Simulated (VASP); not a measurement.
# CdSe (Cadmoselite) (P6_3mc) in VASP: single point with r2SCAN+rVV10

Aim: the single point of CdSe (Cadmoselite) with r2SCAN+rVV10.

All numbers are computed with VASP 6.6.1; they aren't measurements. Logs are shortened: lines on timing, memory, paths and dates and some standing lists are left out, and cuts for length are marked.

**Experimental background.**

A printed reference work, data compilation reports, for a bulk crystal of CdSe at 2 K: band gap 1.841 eV.

The runs below are set against these values where they give the same quantity.

### Step 1. Starting point

Symmetry: P6_3mc, No. 186, hexagonal system. Conventional cell: a = 4.320 Å, b = 4.320 Å, c = 7.035 Å, α = 90.00°, β = 90.00°, γ = 120.00°. Cd (site symmetry 3m) has 4 Se at 2.64 to 2.65 Å as nearest neighbours. Se (site symmetry 3m) is surrounded by 4 Cd at 2.64 to 2.65 Å.

### Step 2. Single point, r2SCAN+rVV10

POSCAR

```
CdSe
1.0
    4.3201245967      0.0000000000      0.0000000000
   -2.1600622983      3.7413376482      0.0000000000
    0.0000000000      0.0000000000      7.0351418541
Cd Se
2 2
Direct
    0.3333333333      0.6666666667      0.0044313481
    0.6666666667      0.3333333333      0.5044313481
    0.3333333333      0.6666666667      0.3805686519
    0.6666666667      0.3333333333      0.8805686519
```

INCAR.step1

```
PREC = Accurate
ENCUT = 520
ISMEAR = 0
SIGMA = 0.01
LREAL = False
LASPH = True
NELM = 60
NBANDS = 26
GGA = PE
ALGO = Normal
EDIFF = 1E-4
LWAVE = True
LCHARG = False
```

INCAR.step2

```
PREC = Accurate
ENCUT = 520
EDIFF = 1E-7
ISMEAR = 0
SIGMA = 0.01
LREAL = False
LASPH = True
NELM = 60
ALGO = Normal
ISIF = 2
LWAVE = False
LCHARG = False
METAGGA = R2SCAN
LMIXTAU = True
LUSE_VDW = True
IVDW_NL = 2
BPARAM = 11.95
CPARAM = 0.0093
NBANDS = 26
ISTART = 1
```

KPOINTS

```
Automatic mesh
0
Gamma
  6 6 4
```

Potentials or basis: VASP PAW PBE potentials, release 64 (Cd, Se).

Started as:

```bash
> cat potpaw_PBE.64/Cd/POTCAR potpaw_PBE.64/Se/POTCAR > POTCAR
> cp INCAR.step1 INCAR
> mpirun -np 1 vasp_std > vasp.out
> cp INCAR.step2 INCAR
> mpirun -np 1 vasp_std > vasp.out
```

OUTCAR:

```text
PREC = Accurate
   ENCUT = 520
   EDIFF = 1E-7
   ISMEAR = 0
   LREAL = False
   LASPH = True
   NELM = 60
   ISIF = 2
   METAGGA = R2SCAN
   IVDW_NL = 2
   BPARAM = 11.95
   ISTART = 1

 ion  position               nearest neighbor table
   1  0.333  0.667  0.004-   4 2.64   4 2.64   4 2.64   3 2.65
   2  0.667  0.333  0.504-   3 2.64   3 2.64   3 2.64   4 2.65
   3  0.333  0.667  0.381-   2 2.64   2 2.64   2 2.64   1 2.65
   4  0.667  0.333  0.881-   1 2.64   1 2.64   1 2.64   2 2.65

  LATTYP: Found a hexagonal cell.
 ALAT       =     4.3201245967
 C/A-ratio  =     1.6284580911

  Lattice vectors:

 A1 = (   4.3201245967,   0.0000000000,   0.0000000000)
 A2 = (  -2.1600622983,   3.7413376482,   0.0000000000)
 A3 = (   0.0000000000,   0.0000000000,   7.0351418541)

Analysis of symmetry for initial positions (statically):
=====================================================================
 Subroutine PRICEL returns:
 Original cell was already a primitive cell.

 Routine SETGRP: Setting up the symmetry group for a
 hexagonal supercell.

 Subroutine GETGRP returns: Found 12 space group operations
 (whereof  6 operations were pure point group operations)
 out of a pool of 24 trial point group operations.

The static configuration has the point symmetry C_3v.
 The point group associated with its full space group is C_6v.

Analysis of symmetry for dynamics (positions and initial velocities):
=====================================================================
 Subroutine PRICEL returns:
 Original cell was already a primitive cell.

 Routine SETGRP: Setting up the symmetry group for a
 hexagonal supercell.

 Subroutine GETGRP returns: Found 12 space group operations
 (whereof  6 operations were pure point group operations)
 out of a pool of 24 trial point group operations.

The dynamic configuration has the point symmetry C_3v.
 The point group associated with its full space group is C_6v.

 Subroutine INISYM returns: Found 12 space group operations
 (whereof  6 operations are pure point group operations),
 and found     1 'primitive' translations

----------------------------------------------------------------------------------------

[... 89 lines left out ...]
   LASPH  =      T    aspherical Exc in radial PAW
   ENCUT  =  520.0 eV  38.22 Ry    6.18 a.u.   8.03  8.03 13.08*2*pi/ulx,y,z
   NELM   =     60;   NELMIN=  2; NELMDL=  0     # of ELM steps
   EDIFF  = 0.1E-06   stopping-criterion for ELM
   LREAL  =      F    real-space projection
   EDIFFG = 0.1E-05   stopping-criterion for IOM
   NSW    =      0    number of steps for IOM
   IBRION =     -1    ionic relax: 0-MD 1-quasi-New 2-CG
   NFREE  =      0    steps in history (QN), initial steepest desc. (CG)
   ISIF   =      2    stress and relaxation
   ISYM   =      2    0-nonsym 1-usesym 2-fastsym
   POTIM  = 0.5000    time-step for ionic-motion
   TEBEG  =    0.0;   TEEND  =   0.0 temperature during run
   PSTRESS=    0.0 pullay stress
   NELECT =      36.0000    total number of electrons
   NUPDOWN=      -1.0000    fix difference up-down
   EMIN   =  10.00;   EMAX   =-10.00  energy-range for DOS
   EFERMI =   0.00;   METHOD = LEGACY
   ISMEAR =     0;   SIGMA  =   0.01  broadening in eV -4-tet -1-fermi 0-gaus
   EFERMI_NEDOS =   21; number of points for ismear=-14 and -15
   IALGO  =     38    algorithm
   IMIX   =      4    mixing-type and parameters
     AMIX     =   0.40;   BMIX     =  1.00
     AMIX_MAG =   1.60;   BMIX_MAG =  1.00
  volume/ion in A,a.u.               =      28.43       191.84
  Fermi-wavevector in a.u.,A,eV,Ry     =   1.115776  2.108511 16.938654  1.244956
  Thomas-Fermi vector in A             =   2.252384
   LORBIT       =      0    0 simple, 1 ext, 2 COOP (PROOUT), +10 PAW based schemes
   METAGGA = R2SCAN    functional components
   LHFCALC =     F    Hartree Fock is set to
   AEXX    =    0.0000 exact exchange contribution
   IVDW_NL    =     2    kernel type
   BPARAM     =11.9500
   IVDW    =     0    specifies the selected vdW correction
   LEPSILON=     F    determine dielectric tensor
   LRPA    =     F    only Hartree local field effects (RPA)
 non-spin polarized calculation
 Gauss-broadening in eV      SIGMA  =   0.01
  energy-cutoff  :      520.00
  volume of cell :      113.71
 maximum number of plane-waves:      3090
   NGX = 17   NGY = 17   NGZ = 27

 number of electron      35.9999989 magnetization

 Free energy of the ion-electron system (eV)
  ---------------------------------------------------
  ext. energy  EPLUGINS =         0.00000000
  ---------------------------------------------------
  free energy    TOTEN  =       -70.64091953 eV

  energy without entropy =      -70.64091953  energy(sigma->0) =      -70.64091953

 E-fermi :   0.6316     XC(G=0):  -9.4471

 val. band max:        0.5489764569   @ k =   0.0000   0.0000   0.0000
 cond. band min:       1.6282755716   @ k =   0.0000   0.0000   0.0000
 fundamental gap:      1.0792991147
 Fermi energy:         0.6315717103

 k-point     1 :       0.0000    0.0000    0.0000
  band No.  band energies     occupation
      1     -12.4211      2.00000
      2     -12.0403      2.00000
      3      -7.5603      2.00000
      4      -7.5539      2.00000
      5      -7.5539      2.00000
      6      -7.4820      2.00000
[... 598 lines left out ...]
     25       9.7976      0.00000
     26       9.7977      0.00000

------------------------ aborting loop because EDIFF is reached ----------------------------------------

  FORCE on cell =-STRESS in cart. coord.  units (eV):
  Direction    XX          YY          ZZ          XY          YZ          ZX
  --------------------------------------------------------------------------------------
  -------------------------------------------------------------------------------------
  Total        0.2347565      0.2347565      0.2915996      0.0000000     -0.0000000      0.0000000
  in kB        3.3077464      3.3077464      4.1086715      0.0000000     -0.0000000      0.0000000
  external PRESSURE =       3.5747214 kB  Pullay stress =       0.0000000 kB

 VOLUME and BASIS-vectors are now :
 -----------------------------------------------------------------------------
  energy-cutoff  :      520.00
  volume of cell :      113.71
      direct lattice vectors                 reciprocal lattice vectors
     4.320124597  0.000000000  0.000000000     0.231474805  0.133642041  0.000000000
    -2.160062298  3.741337648  0.000000000     0.000000000  0.267284082  0.000000000
     0.000000000  0.000000000  7.035141854     0.000000000  0.000000000  0.142143545

 POSITION                                       TOTAL-FORCE (eV/Angst)
 -----------------------------------------------------------------------------------
     -0.00000      2.49423      0.03118        -0.000000      0.000000      0.001001
      2.16006      1.24711      3.54875         0.000000     -0.000000      0.001001
     -0.00000      2.49423      2.67735         0.000000      0.000000     -0.001001
      2.16006      1.24711      6.19493         0.000000      0.000000     -0.001001
 -----------------------------------------------------------------------------------
    total drift:                               -0.000000      0.000000      0.002345

  FREE ENERGIE OF THE ION-ELECTRON SYSTEM (eV)
  ---------------------------------------------------
  free  energy   TOTEN  =       -70.6409195282 eV

  energy  without entropy=      -70.6409195282  energy(sigma->0) =      -70.64091953
```

Wall time 5.2 min (1 thread of Intel Xeon Platinum 8559C (Emerald Rapids), shared host); peak memory 0.47 GiB.

What came out:

* Free energy: -70.6409 eV
* Pressure: 0.4 GPa
* Band gap on the k mesh: 1.08 eV, direct

Caveat: the PAW data sets were made with another functional, which shifts forces and pressure a little.

### Step 3. How close it comes

Step 2. Measured gap of CdSe: 1.841 eV (2 K; a printed reference work, data compilation). This calculation gives 1.08 eV (-0.76 eV). Spin-orbit coupling on Cd, Se is left out. The value is that of r2SCAN+rVV10, without temperature or zero-point motion.
